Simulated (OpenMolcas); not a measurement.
# One shape, several levels: quartet NO2

We compute a comparison of 6 runs (UHF/STO-3G, UB3LYP/STO-3G, UM06-2X/STO-3G, UPBE0/STO-3G, USVWN5/STO-3G, ROMP2/STO-3G) of quartet NO2. 

Program for the calculation: OpenMolcas 26.06.

**Experimental background.**

Nitrogen dioxide is a bent molecule. In the gas phase, a compiled structure gives an N–O bond length of 1.188 ± 0.005 Å and an O–N–O angle of 134.10 ± 0.25° [4].

Its compiled enthalpy of formation from the elements, for the ideal gas at 0 K, is 8.59 ± 0.2 kcal/mol [1]. At 298 K, reference works give 34.23 ± 0.5 kJ/mol [2] and 7.93 kcal/mol [3]. The second of these is about 33 kJ/mol, so the two differ by roughly 1 kJ/mol, more than the uncertainty attached to the first. The molar heat capacity of the gas at constant volume is listed as 6.9 cal/(mol K) at room temperature [8].

The first adiabatic ionisation energy is 9.586 ± 0.002 eV [6] and the electron affinity 2.273 eV [7], both compiled values. The gas-phase proton affinity is tabulated as 591.0 kJ/mol [5]. For the oxygen 1s level, a compilation of gas-phase photoelectron data gives a binding energy of 541.3 eV [11].

The permanent electric dipole moment is listed as 0.316 × 10⁻¹⁸ esu cm, and the mean polarisability volume as 30.2 × 10⁻²⁵ cm³ [9].

In the near infrared, the ν₁+3ν₃ combination band of the main isotopologue, ¹⁶O¹⁴N¹⁶O, is centred at 5984.7 cm⁻¹, a value quoted from earlier work [10]. The same band of ¹⁸O¹⁴N¹⁸O was first observed at 5854 cm⁻¹, with a Fourier-transform spectrometer coupled to an optical cavity that lengthens the absorption path [10]. That measurement was made at room temperature on a gas mixture at a total pressure of 8.2 mbar, prepared by oxygen exchange between NO₂ and H₂¹⁸O [10]. Replacing both oxygen atoms thus lowers the band centre by about 131 cm⁻¹. Because of anharmonicity, both centres lie below the corresponding sums of harmonic wavenumbers.

Sources

[1] a printed reference work, on enthalpies of formation of small gas molecules
[2] a printed reference work, on thermodynamic properties of minerals and nitrogen compounds
[3] a printed reference work, on thermochemical properties of nickel, niobium and nitrogen compounds
[4] a printed reference work, on bond lengths and angles of inorganic molecules
[5] a printed reference work, on gas-phase proton affinities and ionisation energies
[6] a printed reference work, on ionisation energies of gas-phase atoms and small molecules
[7] a printed reference work, on electron affinities and ionization of atoms and molecules
[8] a printed reference work, on kinetic theory and specific heats of gases
[9] a printed reference work, on physical properties of adsorbate gases and vapors
[10] "Experimental observation of the ν1+3ν3 combination bands of 16O14N18O and 18O14N18O in the near infrared spectral region" (2024, doi:10.1016/j.heliyon.2024.e24853)
[11] a printed reference work, on core-level binding energies from photoelectron spectroscopy

This is context; the session makes no direct comparison.

## (1) The molecule

NO2: 3 atoms, total charge 0, spin state quartet. As SMILES of the parent species, `[O]N=O`. Geometry: relaxed at PBE0-D4/def2-TZVP. That shape belongs to the parent species and isn't relaxed for this state.

Bond lengths: O1–N2 1.183 Å, N2–O3 1.183 Å. Angles: O1–N2–O3 134.8°.

## (2) The energy at UHF/STO-3G (run 1)

input.xyz

```xyz
3

O      0.209760    -1.082190     0.000620
N     -0.265470    -0.009110    -0.145890
O      0.055690     1.091300     0.145270
```

test.inp

```
&GATEWAY
BasLib=$CurrDir
Coord=input.xyz
Basis=STO-3G
Group=NoSym
&SEWARD
&SCF
UHF
Spin=4
Thresholds=1e-10 1e-07 1e-07 1e-05
PrOrbitals=1 1
```

The basis set STO-3G is read from a file made from the Basis Set Exchange's data (not shown).

Started as:

```console
$ export MOLCAS_MEM=1860
$ pymolcas test.inp > test.log
```

Log:

```text
--- Start Module: gateway ---
[...]
--- Stop Module: gateway /rc=_RC_ALL_IS_WELL_ ---
--- Start Module: seward ---
[...]
      Basis functions           15
--- Stop Module: seward /rc=_RC_ALL_IS_WELL_ ---
--- Start Module: scf ---
[...]
       Convergence after  18 Iterations
[...]
::    Total SCF energy                               -201.2172768252
[...]
      Total spin, S                                     1.5024137792
[...]
      Total electronic charge=   23.000000
      Total            charge=   -0.000000
[...]
      Dipole Moment (debye):
      Origin of the operator (angstrom)=    0.0115    0.0004    0.0063
                   X=  4.4162E-01               Y=  1.5162E-02               Z=  2.4270E-01           Total=  5.0414E-01
      Quadrupole Moment (debye*angstrom):
[...]
--- Stop Module: scf /rc=_RC_ALL_IS_WELL_ ---
[...]
```

It took 1.2 s on 1 thread of Intel Xeon 6975P-C (Granite Rapids), shared host; peak memory 0.37 GiB.

## (3) The energy at UB3LYP/STO-3G (run 2)

input.xyz is that of step 2.

test.inp

```
* NO2 Kohn-Sham DFT
>>> EXPORT MOLCAS_PRINT=2
&GATEWAY
BASLIB=$CurrDir
COORD=input.xyz
BASIS=STO-3G
GROUP=NoSym
&SEWARD
GRIDINPUT
Grid=UltraFine
End of Grid
&SCF
UHF
SPIN=4
KSDFT=B3LYP
THRESHOLDS=1e-10 1e-07 1e-07 1e-05
PRORBITALS=1 1
```

The basis set STO-3G is read from a file made from the Basis Set Exchange's data (not shown).

Started as:

```console
$ export MOLCAS_MEM=1860
$ pymolcas test.inp > test.log
```

Log:

```text
--- Start Module: gateway ---
[...]
--- Stop Module: gateway /rc=_RC_ALL_IS_WELL_ ---
--- Start Module: seward ---
[...]
      Basis functions           15
--- Stop Module: seward /rc=_RC_ALL_IS_WELL_ ---
--- Start Module: scf ---
[...]
       Convergence after  17 Iterations
[...]
::    Total KS-DFT energy                            -202.0795431379
[...]
      Total spin, S                                     1.5004365228
[...]
      Total electronic charge=   23.000000
      Total            charge=   -0.000000
[...]
      Dipole Moment (debye):
      Origin of the operator (angstrom)=    0.0115    0.0004    0.0063
                   X=  2.8772E-01               Y=  9.8821E-03               Z=  1.5812E-01           Total=  3.2845E-01
      Quadrupole Moment (debye*angstrom):
[...]
--- Stop Module: scf /rc=_RC_ALL_IS_WELL_ ---
[...]
```

It took 3.6 s on 1 thread of Intel Xeon 6975P-C (Granite Rapids), shared host; peak memory 0.37 GiB.

## (4) A single-point energy at UM06-2X/STO-3G (run 3)

input.xyz is that of step 3.

test.inp

```
&GATEWAY
  BASLIB = $CurrDir
  COORD = input.xyz
  BASIS = STO-3G
  GROUP = NoSym

&SEWARD
  GRIDINPUT
  Grid=UltraFine
  End of Grid

&SCF
  UHF
  SPIN = 4
  KSDFT = M062X
  THRESHOLDS = 1e-10 1e-07 1e-07 1e-05
  PRORBITALS = 1 1
```

The basis set STO-3G is read from a file made from the Basis Set Exchange's data (not shown).

Started as:

```console
$ export MOLCAS_MEM=1860
$ pymolcas test.inp > test.log
```

Log:

```text
--- Start Module: gateway ---
[...]
--- Stop Module: gateway /rc=_RC_ALL_IS_WELL_ ---
--- Start Module: seward ---
[...]
      Basis functions           15
--- Stop Module: seward /rc=_RC_ALL_IS_WELL_ ---
--- Start Module: scf ---
[...]
       Convergence after  17 Iterations
[...]
::    Total KS-DFT energy                            -202.0910929914
[...]
      Total spin, S                                     1.5005326476
[...]
      Total electronic charge=   23.000000
      Total            charge=   -0.000000
[...]
      Dipole Moment (debye):
      Origin of the operator (angstrom)=    0.0115    0.0004    0.0063
                   X=  2.9868E-01               Y=  1.0260E-02               Z=  1.6415E-01           Total=  3.4097E-01
      Quadrupole Moment (debye*angstrom):
[...]
--- Stop Module: scf /rc=_RC_ALL_IS_WELL_ ---
[...]
```

Run time: 4.2 s. Hardware: 1 thread of Intel Xeon 6975P-C (Granite Rapids), shared host; peak memory 0.37 GiB.

Runs 4 to 5 aren't shown in full; the table further down has their settings and results.

## (5) The energy at ROMP2/STO-3G (run 6)

input.xyz is that of step 4.

test.input

```
&GATEWAY
  BasLib=$CurrDir
  Coord=input.xyz
  Basis=STO-3G
  Group=NoSym

&SEWARD

&SCF
  UHF
  Spin=4
  Thresholds=1e-10 1e-07 1e-07 1e-05
  PrOrbitals=1 1

&RASSCF
  FileOrb=$Project.UnaOrb
  Spin=4
  Nactel=3 0 0
  Inactive=10
  Ras2=3
  OutOrbitals=Canonical
  OrbListing=Nothing

&CASPT2
  IPEA=0.0
  Frozen=3
```

The basis set STO-3G is read from a file made from the Basis Set Exchange's data (not shown).

Started as:

```console
$ export MOLCAS_MEM=1860
$ pymolcas test.input > test.log
```

Log:

```text
--- Start Module: gateway ---
[...]
--- Stop Module: gateway /rc=_RC_ALL_IS_WELL_ ---
[...]
      Basis functions           15
[...]
       Convergence after  18 Iterations
[...]
::    Total SCF energy                               -201.2172768252
[...]
      Total spin, S                                     1.5024137792
[...]
--- Start Module: rasscf ---
[...]
      Number of active orbitals                  3
[...]
      Spin quantum number                      1.5
[...]
      Active orbitals                            3
[...]
      Number of CSFs                             1
[...]
      Number of root(s) required                 1
[...]
      Convergence after  9 iterations
[...]
      printout of CI-coefficients larger than  0.05 for root  1
      energy=    -201.212939
      conf/sym  111     Coeff  Weight
             1  uuu   1.00000 1.00000
      Natural orbitals and occupation numbers for root  1
      sym 1:   1.000000   1.000000   1.000000
      ************************************************************************************************************************
      *                                                    Final results                                                     *
[...]
::    RASSCF root number  1 Total energy:   -201.21293870
[...]
      Total electronic charge=   23.000000
      Total            charge=   -0.000000
[...]
      Dipole Moment (debye):
      Origin of the operator (angstrom)=    0.0115    0.0004    0.0063
                   X=  4.4605E-01               Y=  1.5315E-02               Z=  2.4514E-01           Total=  5.0920E-01
      Quadrupole Moment (debye*angstrom):
[...]
--- Stop Module: rasscf /rc=_RC_ALL_IS_WELL_ ---
[...]
      E2 (Variational):          -0.0943207419
      Total energy:            -201.3072594468
[...]
      Reference weight:           0.95359
[...]
::    CASPT2 Root  1     Total energy:   -201.30725945
[...]
```

Run time: 1.6 s. Hardware: 1 thread of Intel Xeon 6975P-C (Granite Rapids), shared host; peak memory 0.37 GiB.

## (6) All runs side by side

```csv
run,level,integration grid,frozen core orbitals,energy (Eh),dipole moment (D),HOMO energy (eV),⟨S²⟩,wall time
1,UHF/STO-3G,–,–,-201.217277,0.50,-7.50,3.760,1.2 s
2,UB3LYP/STO-3G,UltraFine,–,-202.079543,0.33,-1.55,3.752,3.6 s
3,UM06-2X/STO-3G,UltraFine,–,-202.091093,0.34,-3.69,3.752,4.2 s
4,UPBE0/STO-3G,UltraFine,–,-201.919736,0.34,-1.88,3.752,3 s
5,USVWN5/STO-3G,UltraFine,–,-200.570610,0.40,0.45,3.750,2.8 s
6,ROMP2/STO-3G,–,3,-201.307259,–,–,–,1.6 s
```

## (7) Summary of results

```
           quantity          value
run 6: total energy  -201.30726 Eh
```

**Reading.** Over runs 1, 2, 3, 4, 5 the dipole moment (its size) runs from 0.33 D (UB3LYP/STO-3G) to 0.50 D (UHF/STO-3G). Totals of different functionals can't be ranked against each other. In runs 1, 2, 3, 4, 5, 6 the basis is minimal, so the values are rough. All runs together took 16 s, the longest 4.2 s.
